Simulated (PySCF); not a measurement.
# One shape, several levels: doublet [HNO2]+

We compute a comparison of 6 runs (UHF/STO-3G, UB3LYP/6-31G*, U-wB97X/def2-TZVP, UB3LYP/def2-TZVP, UBHLYP/def2-TZVP, UPBE0/def2-TZVP) of doublet [HNO2]+. Input form: a Python script.

Program for the calculation: PySCF 2.14.0.

1 further run of the same task is left out (set aside as unsound or not needed).

**Experimental background.**

Nitrous acid has planar trans and cis conformers, which need separate calculations. For the ideal gas at 0 K, a reference work gives formation enthalpies from the elements of $-17.37 \pm 0.32$ kcal/mol (trans) and $-16.85 \pm 0.32$ kcal/mol (cis) [1]. Another compilation gives $-78.66$ and $-76.57$ kJ/mol, respectively, for the gas [2]; these fit room temperature rather than 0 K, since the thermal shift makes the formation enthalpy more negative by roughly 6 kJ/mol. Both place trans lower, by $0.52$ kcal/mol [1] and $2.09$ kJ/mol [2]. Zero-point energy makes the 0 K formation enthalpies less negative than static reaction energies, by roughly 5 kcal/mol. The total dipole moment of the gas-phase cis conformer is compiled as $1.423$ D [4].

Infrared spectra were taken at 11 K in solid argon, on material sublimed from electron-irradiated ice and redeposited with the argon; both conformers were identified by comparison with literature band positions [3]. The trans lines include the O–H stretch at $3568.4$ cm$^{-1}$, the N=O stretch at $1688.1$ cm$^{-1}$ and, as the lower member of a close pair, the N–O–H bend at $1263.8$ cm$^{-1}$ [3]. For cis, the N=O stretch lies at $1632.8$ cm$^{-1}$ and the N–O stretch at $850.2$ cm$^{-1}$ [3]. These are anharmonic fundamentals of a molecule held in a matrix. A harmonic calculation should place the O–H stretch higher, by roughly 200 cm$^{-1}$, mostly through anharmonicity, with a smaller contribution from the lowering of this mode by argon.

Sources

[1] a printed reference work, on enthalpies of formation of small gas molecules
[2] a printed reference work, on thermochemical data and chemical exergy of inorganic compounds
[3] "VIZSLA -- Versatile Ice Zigzag Sublimation Setup for Laboratory Astrochemistry" (2021, arXiv:2107.00445)
[4] a printed reference work, on electric dipole moments of small molecules

The runs below aren't set against these values.

## 1. The molecule

[HNO2]+ has 4 atoms, charge +1, and is taken as a doublet. SMILES of the parent species: `O=NO`. Geometry: relaxed at PBE0-D4/def2-TZVP. That shape belongs to the parent species and isn't relaxed for this state.

Bond lengths: O1–N2 1.162 Å, N2–O3 1.397 Å, O3–H4 0.967 Å. Angles: O1–N2–O3 111.2°, N2–O3–H4 102.9°.

## 2. A single-point energy at UHF/STO-3G (run 1)

The input, run.py:

```python
from pyscf import gto, scf

mol = gto.Mole()
mol.atom = '''
O        0.413650       0.047230       1.437260
N        0.320150      -0.419400       0.377370
O       -0.362650       0.434660      -0.492650
H       -0.371140      -0.062490      -1.321980
'''
mol.max_memory = 1860
mol.charge = 1
mol.basis = 'sto-3g'
mol.spin = 1
mol.verbose = 4
mol.build()

mf = scf.UHF(mol)
mf.conv_tol = 1e-10
mf.kernel()
if not mf.converged:
    mf = mf.newton().run(mf.mo_coeff, mf.mo_occ)

energy = mf.e_tot
print('Final energy', energy)
```

The run is started by

```sh
OMP_NUM_THREADS=1 python run.py
```

Standard output:

```text
PySCF version 2.14.0

[INPUT] num. atoms = 4
[INPUT] num. electrons = 23
[INPUT] charge = 1
[INPUT] spin (= nelec alpha-beta = 2S) = 1
[INPUT] symmetry False subgroup None
[INPUT] Mole.unit = angstrom
[INPUT] Symbol           X                Y                Z      unit          X                Y                Z       unit  Magmom
[INPUT]  1 O      0.413650000000   0.047230000000   1.437260000000 AA    0.781685211426   0.089251764863   2.716027769792 Bohr   0.0
[INPUT]  2 N      0.320150000000  -0.419400000000   0.377370000000 AA    0.604995818780  -0.792551136643   0.713125947627 Bohr   0.0
[INPUT]  3 O     -0.362650000000   0.434660000000  -0.492650000000 AA   -0.685309179074   0.821388357303  -0.930973575267 Bohr   0.0
[INPUT]  4 H     -0.371140000000  -0.062490000000  -1.321980000000 AA   -0.701352953871  -0.118088985524  -2.498180142153 Bohr   0.0

nuclear repulsion = 70.5538671393817
number of shells = 10
number of NR pGTOs = 48
number of NR cGTOs = 16
basis = sto-3g
ecp = {}

[... 105 lines left out ...]
converged SCF energy = -201.616181634888  <S^2> = 0.93112204  2S+1 = 2.1735888
Final energy -201.61618163488814
```

Run time: 0.56 s. Hardware: 1 thread of Arm Neoverse V2, shared host; peak memory 0.1 GiB.

## 3. The energy at UB3LYP/6-31G(d) (spherical functions) (run 2)

The input, job.py:

```python
from pyscf import gto, dft

molecule = gto.M(
    atom='''
O      0.781685     0.089252     2.716028
N      0.604996    -0.792551     0.713126
O     -0.685309     0.821388    -0.930974
H     -0.701353    -0.118089    -2.498180
''',
    verbose=3,
    max_memory=1860,
    basis='6-31g*',
    unit='bohr',
    charge=1,
    spin=1,
)

calc0 = dft.UKS(molecule)
calc0.xc = 'b3lyp'
calc0.conv_tol = 1e-10
calc0.grids.level = 5
calc0.kernel()
if not calc0.converged:
    calc0 = calc0.newton().run(calc0.mo_coeff, calc0.mo_occ)

e_tot = calc0.e_tot
print('Final energy', e_tot)
```

The run is started by

```sh
OMP_NUM_THREADS=1 python job.py
```

Standard output:

```text
converged SCF energy = -205.285214004431  <S^2> = 0.75718503  2S+1 = 2.0071722
Final energy -205.28521400443083
```

Wall time 8.4 s (1 thread of Arm Neoverse V2, shared host); peak memory 0.27 GiB.

Runs 3 to 4 aren't shown in full; the table further down has their settings and results.

## 4. The energy at UBHLYP/def2-TZVP (run 5)

The input, input.py:

```python
from pyscf import gto, dft

mol = gto.Mole()
mol.atom = '''
O      0.781685     0.089252     2.716028
N      0.604996    -0.792551     0.713126
O     -0.685309     0.821388    -0.930974
H     -0.701353    -0.118089    -2.498180
'''
mol.verbose = 4
mol.max_memory = 1860
mol.spin = 1
mol.charge = 1
mol.unit = 'bohr'
mol.basis = 'def2-tzvp'
mol.build()

calc0 = dft.UKS(mol)
calc0.xc = 'bhandhlyp'
calc0.conv_tol = 1e-10
calc0.grids.level = 5
calc0.kernel()
if not calc0.converged:
    calc0 = calc0.newton().run(calc0.mo_coeff, calc0.mo_occ)

etot = calc0.e_tot
print('Final energy', etot)
```

The run is started by

```sh
OMP_NUM_THREADS=1 python input.py
```

Standard output:

```text
PySCF version 2.14.0

[INPUT] num. atoms = 4
[INPUT] num. electrons = 23
[INPUT] charge = 1
[INPUT] spin (= nelec alpha-beta = 2S) = 1
[INPUT] symmetry False subgroup None
[INPUT] Mole.unit = bohr
[INPUT] Symbol           X                Y                Z      unit          X                Y                Z       unit  Magmom
[INPUT]  1 O      0.413649888118   0.047230124429   1.437260121821 AA    0.781685000000   0.089252000000   2.716028000000 Bohr   0.0
[INPUT]  2 N      0.320150095898  -0.419399927692   0.377370027715 AA    0.604996000000  -0.792551000000   0.713126000000 Bohr   0.0
[INPUT]  3 O     -0.362649905238   0.434659810923  -0.492650224759 AA   -0.685309000000   0.821388000000  -0.930974000000 Bohr   0.0
[INPUT]  4 H     -0.371140024410  -0.062490007660  -1.321979924776 AA   -0.701353000000  -0.118089000000  -2.498180000000 Bohr   0.0

nuclear repulsion = 70.5538653932309
number of shells = 37
number of NR pGTOs = 146
number of NR cGTOs = 99
basis = def2-tzvp
ecp = {}

[... 34 lines left out ...]
WARN: HOMO -0.296007222631147 >= LUMO -0.296007222631161
[... 78 lines left out ...]
converged SCF energy = -205.262969729852  <S^2> = 0.77061645  2S+1 = 2.0205113
Final energy -205.26296972985244
```

Wall time 28 s (1 thread of Arm Neoverse V2, shared host); peak memory 0.49 GiB.

## 5. A single-point energy at UPBE0/def2-TZVP (run 6)

The input, run.py:

```python
from pyscf import gto, dft

mol = gto.M(
    atom='''
O        0.413650       0.047230       1.437260
N        0.320150      -0.419400       0.377370
O       -0.362650       0.434660      -0.492650
H       -0.371140      -0.062490      -1.321980
''',
    max_memory=1860,
    charge=1,
    spin=1,
    verbose=3,
    basis='def2-tzvp',
)

mf = dft.UKS(mol)
mf.xc = 'pbe0'
mf.conv_tol = 1e-10
mf.grids.level = 5
mf.kernel()
if not mf.converged:
    mf = mf.newton().run(mf.mo_coeff, mf.mo_occ)

e_final = mf.e_tot
print('E(%s) = %.9f' % ('PBE0', e_final))
```

The run is started by

```sh
OMP_NUM_THREADS=1 python run.py
```

Standard output:

```text
WARN: HOMO -0.290403217777424 >= LUMO -0.290403217777431

converged SCF energy = -205.168977871112  <S^2> = 0.75930058  2S+1 = 2.0092791
E(PBE0) = -205.168977871
```

Run time: 24 s. Hardware: 1 thread of Arm Neoverse V2, shared host; peak memory 0.49 GiB.

## 6. All runs side by side

```tsv
run	level	integration grid	energy (Eh)	HOMO energy (eV)	LUMO energy (eV)	⟨S²⟩	wall time
1	UHF/STO-3G	–	-201.616182	-22.10	-6.44	0.931	0.56 s
2	UB3LYP/6-31G* (spherical functions)	5	-205.285214	-18.63	-14.54	0.757	8.4 s
3	U-wB97X/def2-TZVP	5	-205.330173	-21.37	-11.78	0.759	36 s
4	UB3LYP/def2-TZVP	5	-205.383463	-18.65	-14.55	0.758	24 s
5	UBHLYP/def2-TZVP	5	-205.262970	-20.85	-12.68	0.771	28 s
6	UPBE0/def2-TZVP	5	-205.168978	-18.96	-14.13	0.759	24 s
```

## 7. Summary of results

```
                                 quantity          value
                      run 6: total energy  -205.16898 Eh
run 6: HOMO energy (highest over α and β)      -18.96 eV
 run 6: LUMO energy (lowest over α and β)      -14.13 eV
                              run 6: ⟨S²⟩          0.759
```

Totals of different functionals can't be ranked against each other. In run 1 the basis is minimal, so the values are rough. Spin contamination of the reference: run 1 ⟨S²⟩ = 0.93. All runs together took 2 min, the longest 36 s.
